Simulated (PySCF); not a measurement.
# HNO2 (nitrous acid): SVWN5/STO-3G

Aim: the vertical ionisation energy of HNO2 (nitrous acid) at SVWN5/STO-3G, from 2 runs. 

The results are computed with PySCF 2.14.0.

7 further runs of the same task are left out: 7 set aside as unsound or not needed.

**What is known from experiment.**

Nitrous acid has planar trans and cis conformers, which need separate calculations. For the ideal gas at 0 K, a reference work gives formation enthalpies from the elements of $-17.37 \pm 0.32$ kcal/mol (trans) and $-16.85 \pm 0.32$ kcal/mol (cis) [1]. Another compilation gives $-78.66$ and $-76.57$ kJ/mol, respectively, for the gas [2]; these fit room temperature rather than 0 K, since the thermal shift makes the formation enthalpy more negative by roughly 6 kJ/mol. Both place trans lower, by $0.52$ kcal/mol [1] and $2.09$ kJ/mol [2]. Zero-point energy makes the 0 K formation enthalpies less negative than static reaction energies, by roughly 5 kcal/mol. The total dipole moment of the gas-phase cis conformer is compiled as $1.423$ D [4].

Infrared spectra were taken at 11 K in solid argon, on material sublimed from electron-irradiated ice and redeposited with the argon; both conformers were identified by comparison with literature band positions [3]. The trans lines include the O–H stretch at $3568.4$ cm$^{-1}$, the N=O stretch at $1688.1$ cm$^{-1}$ and, as the lower member of a close pair, the N–O–H bend at $1263.8$ cm$^{-1}$ [3]. For cis, the N=O stretch lies at $1632.8$ cm$^{-1}$ and the N–O stretch at $850.2$ cm$^{-1}$ [3]. These are anharmonic fundamentals of a molecule held in a matrix. A harmonic calculation should place the O–H stretch higher, by roughly 200 cm$^{-1}$, mostly through anharmonicity, with a smaller contribution from the lowering of this mode by argon.

Sources

[1] a printed reference work, on enthalpies of formation of small gas molecules
[2] a printed reference work, on thermochemical data and chemical exergy of inorganic compounds
[3] "VIZSLA -- Versatile Ice Zigzag Sublimation Setup for Laboratory Astrochemistry" (2021, arXiv:2107.00445)
[4] a printed reference work, on electric dipole moments of small molecules

The runs below aren't set against these values.

### 1 The molecule

HNO2: 4 atoms, total charge 0, spin state singlet. As SMILES, `O=NO`. The shape is that of a PBE0-D4/def2-TZVP optimisation.

Bond lengths: O1–N2 1.162 Å, N2–O3 1.397 Å, O3–H4 0.967 Å. Angles: O1–N2–O3 111.2°, N2–O3–H4 102.9°.

### 2 The energy at SVWN5/STO-3G

Contents of run.py:

```python
# nitrous acid
from pyscf import gto, dft

mol = gto.Mole()
mol.atom = '''
O      0.781685     0.089252     2.716028
N      0.604996    -0.792551     0.713126
O     -0.685309     0.821388    -0.930974
H     -0.701353    -0.118089    -2.498180
'''
mol.unit = 'bohr'
mol.verbose = 4
mol.max_memory = 1860
mol.basis = 'sto-3g'
mol.build()

mf = dft.RKS(mol)
mf.xc = 'svwn'
mf.conv_tol = 1e-10
mf.grids.level = 5
mf.kernel()
if not mf.converged:
    mf = mf.newton().run(mf.mo_coeff, mf.mo_occ)

e_tot = mf.e_tot
print('Final energy', e_tot)
```

The run is started by

```console
$ OMP_NUM_THREADS=1 python run.py
```

What it wrote:

```text
PySCF version 2.14.0

[INPUT] num. atoms = 4
[INPUT] num. electrons = 24
[INPUT] charge = 0
[INPUT] spin (= nelec alpha-beta = 2S) = 0
[INPUT] symmetry False subgroup None
[INPUT] Mole.unit = bohr
[INPUT] Symbol           X                Y                Z      unit          X                Y                Z       unit  Magmom
[INPUT]  1 O      0.413649888118   0.047230124429   1.437260121821 AA    0.781685000000   0.089252000000   2.716028000000 Bohr   0.0
[INPUT]  2 N      0.320150095898  -0.419399927692   0.377370027715 AA    0.604996000000  -0.792551000000   0.713126000000 Bohr   0.0
[INPUT]  3 O     -0.362649905238   0.434659810923  -0.492650224759 AA   -0.685309000000   0.821388000000  -0.930974000000 Bohr   0.0
[INPUT]  4 H     -0.371140024410  -0.062490007660  -1.321979924776 AA   -0.701353000000  -0.118089000000  -2.498180000000 Bohr   0.0

nuclear repulsion = 70.5538653932309
number of shells = 10
number of NR pGTOs = 48
number of NR cGTOs = 16
basis = sto-3g
ecp = {}

******** <class 'pyscf.dft.rks.RKS'> ********
method = RKS
initial guess = minao
damping factor = 0
level_shift factor = 0
DIIS = <class 'pyscf.scf.diis.CDIIS'>
diis_start_cycle = 1
diis_space = 8
diis_damp = 0
SCF conv_tol = 1e-10
SCF conv_tol_grad = None
SCF max_cycles = 50
direct_scf = True
direct_scf_tol = 1e-13
XC library pyscf.dft.libxc version 7.0.0
    S. Lehtola, C. Steigemann, M. J.T. Oliveira, and M. A.L. Marques.,  SoftwareX 7, 1–5 (2018)
XC functionals = svwn
    P. A. M. Dirac.,  Math. Proc. Cambridge Philos. Soc. 26, 376 (1930)
    F. Bloch.,  Z. Phys. 57, 545 (1929)
    S. H. Vosko, L. Wilk, and M. Nusair.,  Can. J. Phys. 58, 1200 (1980)
radial grids:
    Treutler-Ahlrichs [JCP 102, 346 (1995); DOI:10.1063/1.469408] (M4) radial grids

becke partition: Becke, JCP 88, 2547 (1988); DOI:10.1063/1.454033
pruning grids: <function nwchem_prune>
grids dens level: 5
symmetrized grids: False
atomic radii adjust function: <function treutler_atomic_radii_adjust>
small_rho_cutoff = 0
Set gradient conv threshold to 1e-05
Initial guess from minao.
tot grids = 151616
init E= -201.967127821138
  HOMO = -0.222066538431237  LUMO = -0.0646979553090275  gap/eV = 4.28222
cycle= 1 E= -201.221702831468  delta_E= 0.745  |g|= 0.683  |ddm|= 2.98
  HOMO = -0.010204718024895  LUMO = 0.0430880637114416  gap/eV = 1.45017
cycle= 2 E= -200.863537984884  delta_E= 0.358  |g|= 1.29  |ddm|= 2.14
  HOMO = -0.0742063993662104  LUMO = 0.0237596320371021  gap/eV = 2.66579
cycle= 3 E= -201.337735247358  delta_E= -0.474  |g|= 0.256  |ddm|=  1.5
  HOMO = -0.0731709697086013  LUMO = 0.0268540142104376  gap/eV = 2.72182
cycle= 4 E= -201.352541947535  delta_E= -0.0148  |g|= 0.116  |ddm|= 0.457
  HOMO = -0.0810904468317023  LUMO = 0.0165561663603319  gap/eV = 2.65710
cycle= 5 E= -201.35733338866  delta_E= -0.00479  |g|= 0.00785  |ddm|= 0.184
  HOMO = -0.0798443220373571  LUMO = 0.0178263328030559  gap/eV = 2.65775
cycle= 6 E= -201.357362386147  delta_E= -2.9e-05  |g|= 0.000729  |ddm|= 0.0176
  HOMO = -0.0800574739502845  LUMO = 0.0175234008134538  gap/eV = 2.65531
cycle= 7 E= -201.357362633564  delta_E= -2.47e-07  |g|= 0.000233  |ddm|= 0.00201
  HOMO = -0.0800503404346874  LUMO = 0.0175346786846541  gap/eV = 2.65542
cycle= 8 E= -201.357362652576  delta_E= -1.9e-08  |g|= 3.64e-05  |ddm|= 0.00031
  HOMO = -0.080049882031366  LUMO = 0.0175355416137726  gap/eV = 2.65543
cycle= 9 E= -201.357362653001  delta_E= -4.25e-10  |g|= 1.49e-06  |ddm|= 4.6e-05
  HOMO = -0.0800498244314507  LUMO = 0.0175356144582173  gap/eV = 2.65544
cycle= 10 E= -201.357362653001  delta_E= -5.12e-13  |g|= 1.26e-07  |ddm|= 1.92e-06
  HOMO = -0.0800498304150661  LUMO = 0.0175355925217648  gap/eV = 2.65543
Extra cycle  E= -201.357362653001  delta_E= -5.68e-14  |g|= 4.01e-07  |ddm|= 6.94e-07
converged SCF energy = -201.357362653001
Final energy -201.35736265300136
```

Run time: 1.5 s. Hardware: 1 thread of Arm Neoverse V2, shared host; peak memory 0.14 GiB.

### 3 The doublet cation at the same level

Contents of calc.py:

```python
from pyscf import gto, dft

molecule = gto.M(
    atom='O 0.413650 0.047230 1.437260; N 0.320150 -0.419400 0.377370; O -0.362650 0.434660 -0.492650; H -0.371140 -0.062490 -1.321980',
    verbose=3,
    basis='sto-3g',
    charge=1,
    max_memory=1860,
    spin=1,
)

myscf = dft.UKS(molecule)
myscf.xc = 'svwn'
myscf.conv_tol = 1e-10
myscf.grids.level = 5
myscf.kernel()
if not myscf.converged:
    myscf = myscf.newton().run(myscf.mo_coeff, myscf.mo_occ)

e_final = myscf.e_tot
print('E = %.10f Eh' % e_final)
```

The run is started by

```console
$ OMP_NUM_THREADS=1 python calc.py
```

What it wrote:

```text
converged SCF energy = -201.057328048858  <S^2> = 0.75152141  2S+1 = 2.0015208
E = -201.0573280489 Eh
```

It took 2.2 s on 1 thread of Arm Neoverse V2, shared host; peak memory 0.14 GiB.

### 4 Results

Level: SVWN5/STO-3G.

```
                                          quantity          value
                        singlet HNO2: total energy  -201.35736 Eh
                       singlet HNO2: dipole moment         1.85 D
                         singlet HNO2: HOMO energy       -2.18 eV
                         singlet HNO2: LUMO energy        0.48 eV
                       singlet HNO2: HOMO–LUMO gap        2.66 eV
                      doublet cation: total energy  -201.05733 Eh
doublet cation: HOMO energy (highest over α and β)      -15.33 eV
 doublet cation: LUMO energy (lowest over α and β)      -14.10 eV
                              doublet cation: ⟨S²⟩          0.752
vertical ionisation energy (to the doublet cation)       8.164 eV
```

Removing an electron at fixed nuclei costs 8.16 eV (188 kcal/mol). The negative HOMO energy of the first species, 2.18 eV, lies 5.99 eV below that difference. In a minimal basis such a difference can be off by several eV, whatever the method. Mulliken charges (singlet HNO2) run from -0.17 on O3 to +0.24 on H4; they depend strongly on the basis. Mulliken charges (doublet cation) run from +0.05 on O3 to +0.40 on H4.
